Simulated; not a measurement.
# Hydrogen bromide (HBr): from a rough start to a minimum

Aim: relax hydrogen bromide (HBr) from a cheap starting geometry, then compute its harmonic vibrations to see whether it is a minimum and to get the zero-point energy and entropy.

The runs use an electronic-structure code, Gaussian basis; RKS PBE0-D4/def2-TZVP.

Plan: relaxation at PBE0-D4/def2-TZVP; harmonic vibrations at the same level.

1 further run of the same task is left out (set aside as unsound or not needed).

### Step 1. The starting structure

SMILES `Br`, 2 atoms, charge 0, spin multiplicity 1.

Atoms are counted from 1 here; the program's logs count them from 0.

Bond lengths: Br1–H2 1.401 Å.

As a file:

```xyz
2
BrH
Br   -0.5949    0.2150   -0.3008
H     0.5949   -0.2150    0.3008
```

The start is a GFN2-xTB geometry.

### Step 2. Optimising with PBE0-D4/def2-TZVP

The input, in.yaml:

```yaml
crystal:
  periodic: [false, false, false]
  atoms:
    - {symbol: Br, position_ang: [-0.594900, 0.214950, -0.300840]}
    - {symbol: H, position_ang: [0.594900, -0.214950, 0.300840]}
basis:
  gaussian: {orbitals: def2-TZVP}
hamiltonian: {xc: pbe0, dispersion: d4}
relax: {f_tol: 0.005, max_steps: 150}
```

Launch:

```console
dft run in.yaml --threads 2 --pin off --events-out ev --progress --plain --max-ram 20480MiB --backend cpu
```

Further steps of the session: Force constants and modes.

Before running them: what should the planned runs give, taken together? Wanted: point group; shift from the start; total energy; dispersion term; dipole moment; wavenumber; zero-point energy.

The runs gave:

```
                  quantity            value
               point group              C∞v
                     steps                3
shift from the start (rms)          0.010 Å
              total energy   -70054.5783 eV
           dispersion term           -6 meV
             dipole moment           0.95 D
                wavenumber        2668 cm⁻¹
         zero-point energy      16.0 kJ/mol
       entropy at 298.15 K  198.6 J/(mol K)
```

What this shows: The atoms moved 0.010 Å (rms) from the start; Br1–H2 went from 1.401 to 1.420 Å. All wavenumbers are real, so the end point is a minimum. The stiffest mode, 2668 cm⁻¹, is a Br–H stretch. Harmonic hybrid wavenumbers usually lie a few per cent above measured fundamentals. The largest Mulliken charge, +0.22 e, sits on H2.

**Sources of the measured values.**

Compiled equilibrium bond lengths of gaseous HBr are 0.1414 nm from spectroscopy [12] and 1.4145 Å from microwave spectroscopy [14]; a bond length of 1.41 Å is also tabulated [13]. Rotational constants were obtained from infrared line positions of the gas in an absorption cell, with a grating spectrometer that fully separated the lines of the two bromine isotopes [8]. For H⁷⁹Br, B₀ is 8.3516 ± 0.0001 cm⁻¹ and B₁ is 8.1190 ± 0.0001 cm⁻¹; for H⁸¹Br they are 8.3490 ± 0.0002 and 8.1165 ± 0.0002 cm⁻¹ [8]. The derived equilibrium constant of H⁷⁹Br, Bₑ = 8.4678 ± 0.0001 cm⁻¹ [8], is the one that corresponds to a calculated minimum-energy geometry. A compiled B of 8.46 cm⁻¹ [7] lies close to this equilibrium constant and well above B₀. The same infrared study places the fundamental of H⁷⁹Br at 2558.939 ± 0.001 cm⁻¹, and the first overtone at 5027.378 cm⁻¹ for H⁷⁹Br and 5026.636 cm⁻¹ for H⁸¹Br [8]. It also quotes a third overtone of H⁷⁹Br at 9694.495 cm⁻¹ from earlier photographic work [8]. Anharmonic analysis of the band centres gives a harmonic frequency ωₑ of 2649.855 cm⁻¹ for H⁷⁹Br [8]. Anharmonicity thus lowers the fundamental by about 91 cm⁻¹, and a harmonic calculation belongs beside ωₑ. Of the compiled stretching frequencies, 2558 cm⁻¹ for the vapour [18] matches the fundamental and 2650 cm⁻¹ [12] the harmonic value.

The compiled dissociation energies are 87.5 kcal/mol at 298 K [1], 87 kcal/mol [3] and 362 kJ/mol [2], which agree to within about 4 kJ/mol. A static well depth computed without spin-orbit coupling lies higher than the dissociation energy at absolute zero for two reasons: the zero-point energy of the molecule takes away about 16 kJ/mol, and the spin-orbit stabilisation of the free bromine atom about 15 kJ/mol more. At 298 K, thermal enthalpy restores about 4 kJ/mol. The enthalpy of formation of the gas from the elements is compiled as −36.2 kJ/mol [4, 5] and as −8.66 kcal/mol [6], the same value in different units; at 298 K the reference state of bromine is the liquid, so a calculation that starts from gaseous Br₂ must also include its vaporisation. The permanent dipole moment is compiled as 2.74 × 10⁻³⁰ C m [9], 0.82 D [10] and 0.827 D [11], which agree to about one per cent. Mean polarisability volumes are 3.49 Å³ from molar refraction [16], 3.58 × 10⁻²⁴ cm³ in an older compilation [15] and 3.61 × 10⁻²⁴ cm³ [17]; 1 Å³ equals 10⁻²⁴ cm³, so these values span 0.12 Å³. For the deuterated molecule DBr, the magnitude of the ⁷⁹Br nuclear quadrupole coupling is compiled as 533 MHz [19]. Comparison with a computed electric field gradient also requires the quadrupole moment of the ⁷⁹Br nucleus.

Sources

[1] a printed reference work, on bond dissociation energies of gaseous molecules
[2] a printed reference work, on chemical bonds, bond energies and intermolecular forces
[3] a printed reference work, on electronegativity, bond polarity and oxidation numbers
[4] a printed reference work, on thermochemical and physical properties of inorganic compounds
[5] a printed reference work, on standard thermodynamic data of elements and compounds
[6] a printed reference work, on heats and free energies of formation of compounds
[7] a printed reference work, on rotational energy levels and spectroscopy of linear molecules
[8] "Infrared Spectrum of Hydrobromic Aid" (1960, doi:10.6028/jres.064A.039)
[9] a printed reference work, on preparation and properties of halogens and hydrogen halides
[10] a printed reference work, on bond lengths and dipole moments of small molecules
[11] a printed reference work, on permittivity and dipole moments of gases
[12] a printed reference work, on molecular spectroscopy data for small molecules
[13] a printed reference work, on bond energies and bond lengths of simple molecules
[14] a printed reference work, on bond lengths and angles of gas-phase inorganic molecules
[15] a printed reference work, on heats of formation and intermolecular forces of molecules
[16] a printed reference work, on dipole moments and polarizabilities of small molecules
[17] a printed reference work, on molecular dipole moments, polarizabilities and electron affinities
[18] a printed reference work, on XH stretching frequencies of simple hydrides
[19] a printed reference work, on nuclear quadrupole coupling in diatomic halides

From “Infrared Spectrum of Hydrobromic Aid”, 1960, pmc:5287044, for the gas of BrH: vibrational band 2558.94 ± 0.001 cm⁻¹.

NIST CCCBDB Release 22 (SRD 101), experimental dipoles reports, for the gas of BrH: dipole moment 0.827 D.

From CRC Handbook of Chemistry and Physics, for the gas of BrH at 298.15 K: entropy 198.7 J/mol/K.

Wall times with 2 atoms in the input: PBE0-D4/def2-TZVPP single point, 0.5 s; PBE0-D4/def2-TZVP relaxation, 2.5 s; PBE0-D4/def2-TZVP vibrational analysis, 3.5 s. They ran on 2 threads of AMD EPYC 7R13. This isn't a like-for-like benchmark. The hosts were shared, so the times are rough. The program was a development build.
